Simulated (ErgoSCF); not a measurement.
**CH2N2 (cyanamide) at 6 levels**

Wanted: a comparison of 6 runs (HF/STO-3G, HF/def2-SVP, HF/def2-SVPD, BP86/6-31G, PBE0/3-21G, PBE0/def2-SVP) of CH2N2 (cyanamide). 

Program for the calculation: ErgoSCF 3.8.

**What is known from experiment.**

The gas-phase rotational constants are averages over the 0⁺ and 0⁻ substates of the NH₂ inversion, in Watson's S reduction, with uncertainties of one standard deviation. For the main isotopolog, a refit of earlier rotational and far-infrared lines gives A = 308298.054 ± 0.066, B = 10121.20526 ± 0.00019 and C = 9866.29177 ± 0.00019 MHz, quoted in [1]. Millimetre and submillimetre spectra at room temperature, on samples of natural isotopic composition, give B = 9845.1117 and C = 9604.1886 MHz for H₂¹⁵NCN, and B = 9794.5453 and C = 9555.5977 MHz for H₂NC¹⁵N, all to better than 0.001 MHz [1]. For H₂N¹³CN, where the fit includes earlier lines, B = 10117.0787 ± 0.0009 and C = 9862.3493 ± 0.0011 MHz [1]. Substitution at carbon thus lowers B by only about 4 MHz, against 276 MHz at the amino nitrogen and 327 MHz at the nitrile nitrogen, as expected for a carbon atom close to the centre of mass. A is much less tightly fixed in the ¹⁵N species, at 307820 ± 24 MHz for H₂¹⁵NCN and 308329 ± 24 MHz for H₂NC¹⁵N [1]; the latter agrees with the main isotopolog within about 1.3 standard deviations.

The 0⁺ to 0⁻ tunneling splitting of the main isotopolog is 1486004.28 ± 0.18 MHz, or roughly 50 cm⁻¹, from the same refit [1]. Fits of the rotational spectra give 1460174 ± 120 MHz for H₂¹⁵NCN, 1486116 ± 120 MHz for H₂NC¹⁵N and 1486522 ± 66 MHz for H₂N¹³CN [1]. Among these three heavy-atom substitutions, only that at the amino nitrogen, which takes part directly in the inversion, changes the splitting by more than one per cent. A compiled inversion barrier of 2.03 kcal/mol, from microwave spectroscopy [5], is an old, model-dependent value; later work puts the barrier lower, near 1.4 kcal/mol.

The dipole component along a is 4.25 ± 0.02 D in the 0⁺ state, and that in 0⁻ is equal to it within the uncertainty; a c-type transition moment of 0.91 ± 0.02 D connects the two states (earlier measurements quoted in [1]). A compiled total dipole moment is 4.27 D, with a lower accuracy grade [4].

Compiled values put the first ionisation energy at 10.4 eV [2] and the proton affinity at 805.6 kJ/mol [3]. The zero-point energy of the added bond makes the proton affinity smaller than the bare electronic energy difference, by roughly 30 kJ/mol.

Sources

[1] "Laboratory spectroscopic study of the $^{15}$N isotopomers of cyanamide, H$_2$NCN, and a search for them toward IRAS 16293$-$2422 B" (2019, arXiv:1901.00421)
[2] a printed reference work, on gas-phase proton affinities and ionisation energies
[3] a printed reference work, on gas-phase proton affinities of small molecules
[4] a printed reference work, on gas-phase electric dipole moments of small molecules
[5] a printed reference work, on pyramidal nitrogen inversion barriers and tunneling splittings

The runs below aren't set against these values.

## (1) The structure to begin with

CH2N2: 5 atoms, total charge 0, spin state singlet. SMILES: `N#CN`. Geometry: relaxed at GFN2-xTB.

Bond lengths: N1–C2 1.146 Å, C2–N3 1.320 Å, N3–H4 1.009 Å, N3–H5 1.009 Å. Angles: N1–C2–N3 176.9°, C2–N3–H4 116.5°, C2–N3–H5 116.5°, H4–N3–H5 115.4°.

## (2) A single-point energy at HF/STO-3G (run 1)

The input, mol.xyz:

```xyz
5
CH2N2
N      0.454660    -1.269250     1.331150
C      0.207510    -0.517590     0.502220
N     -0.026290     0.317990    -0.492440
H     -0.895570     0.193760    -0.988780
H      0.259690     1.275090    -0.352160
```

The input, job.ego:

```
set_nthreads("env")
scf.output_mulliken_pop = 1
scf.use_diagonalization = 1
tmpdir = "."
scf.max_number_of_iterations = 120
basis = "STO-3G"
molecule "mol.xyz"
run "HF"
```

The basis set STO-3G is read from a file made from the Basis Set Exchange's data (not shown).

Launch:

```console
ergo job.ego
```

Output:

```text
[...]
INSC SCF_general constructor, number of basis functions: 17
[...]
INSC Energy   1 =       -118.81054512335
[...]
INDE E_LUMO =          0.36393345909
[...]
INSC Energy  12 =       -145.99139450685  ( diff     -0.000000000008924 )
[...]
RESC CONVERGED after  12 iterations.
RESC FINAL ENERGY:       -145.99139450685
[...]
INSC SCF: dipole_moment_x [atomic units] =      -0.58164911
INSC SCF: dipole_moment_y [atomic units] =       1.07778752
INSC SCF: dipole_moment_z [atomic units] =      -0.77539619
[...]
```

It took 0.74 s on 1 thread of Arm Neoverse V2, shared host; peak memory 0.26 GiB.

## (3) A single-point energy at HF/def2-SVP (run 2)

The input, geom.xyz:

```xyz
5
CH2N2
N      0.454660    -1.269250     1.331150
C      0.207510    -0.517590     0.502220
N     -0.026290     0.317990    -0.492440
H     -0.895570     0.193760    -0.988780
H      0.259690     1.275090    -0.352160
```

The input, run.inp:

```
set_nthreads(1)
molecule "geom.xyz"
scf.output_mulliken_pop = 1
basis = "def2-SVP"
scf.max_number_of_iterations = 120
tmpdir = "."
charge = 0
scf.use_diagonalization = 1
run "HF"
```

The basis set def2-SVP is read from a file made from the Basis Set Exchange's data (not shown).

Launch:

```console
ergo run.inp
```

Output:

```text
[...]
INSC SCF_general constructor, number of basis functions: 52
[...]
INSC Energy   1 =        -55.10867909146
[...]
INDE E_LUMO =          0.14304705738
[...]
INSC Energy  18 =       -147.79796012919  ( diff     -0.000000000006480 )
[...]
RESC CONVERGED after  18 iterations.
RESC FINAL ENERGY:       -147.79796012919
[...]
INSC SCF: dipole_moment_x [atomic units] =      -0.66249727
INSC SCF: dipole_moment_y [atomic units] =       1.36500717
INSC SCF: dipole_moment_z [atomic units] =      -1.11656645
[...]
```

Run time: 6.6 s. Hardware: 1 thread of Arm Neoverse V2, shared host; peak memory 0.26 GiB.

Runs 3 to 5 aren't shown in full; the table further down has their settings and results.

## (4) A single-point energy at PBE0/def2-SVP (run 6)

The input, job.ego:

```
# CH2N2
set_nthreads(1)
molecule_inline Angstrom
N      0.454660    -1.269250     1.331150
C      0.207510    -0.517590     0.502220
N     -0.026290     0.317990    -0.492440
H     -0.895570     0.193760    -0.988780
H      0.259690     1.275090    -0.352160
EOF
XC.sparse_mode = 0
scf.output_mulliken_pop = 1
scf.max_number_of_iterations = 120
scf.use_diagonalization = 1
tmpdir = "."
basis = "def2-SVP"
XC.angint = 41
XC.radint = 1e-11
run "PBE0"
```

The basis set def2-SVP is read from a file made from the Basis Set Exchange's data (not shown).

Launch:

```console
ergo job.ego
```

Output:

```text
[...]
INDF Weighted mixed functional:
[...]
INSC Energy   1 =        -59.78690378955
[...]
INDE E_LUMO =          0.03480215096
[...]
INSC Energy  30 =       -148.49999467733  ( diff     -0.000000000000739 )
[...]
RESC CONVERGED after  30 iterations.
RESC FINAL ENERGY:       -148.49999467733
[...]
INSC SCF: dipole_moment_x [atomic units] =      -0.63197100
INSC SCF: dipole_moment_y [atomic units] =       1.31838381
INSC SCF: dipole_moment_z [atomic units] =      -1.09270907
[...]
```

Run time: 14 s. Hardware: 1 thread of Arm Neoverse V2, shared host; peak memory 0.26 GiB.

## (5) The series

```
run          level  integration grid  radint  energy (Eh)  dipole moment (D)  wall time
  1      HF/STO-3G                 –       –  -145.991395               3.68     0.74 s
  2    HF/def2-SVP                 –       –  -147.797960               4.79      6.6 s
  3   HF/def2-SVPD                 –       –  -147.806445               4.84       22 s
  4     BP86/6-31G             Turbo   1e-11  -148.733908               4.62      4.5 s
  5     PBE0/3-21G             Turbo   1e-11  -147.783839               4.53      4.2 s
  6  PBE0/def2-SVP             Turbo   1e-11  -148.499995               4.64       14 s
```

## (6) Summary of results

| quantity | value |
| --- | --- |
| run 6: total energy | -148.49999 Eh |
| run 6: dipole moment | 4.64 D |

What this shows: The dipole moment (its size) runs from 3.68 D (HF/STO-3G) to 4.84 D (HF/def2-SVPD). Totals of different functionals can't be ranked against each other. In run 1 the basis is minimal, so the values are rough. All runs together took 52 s, the longest 22 s.
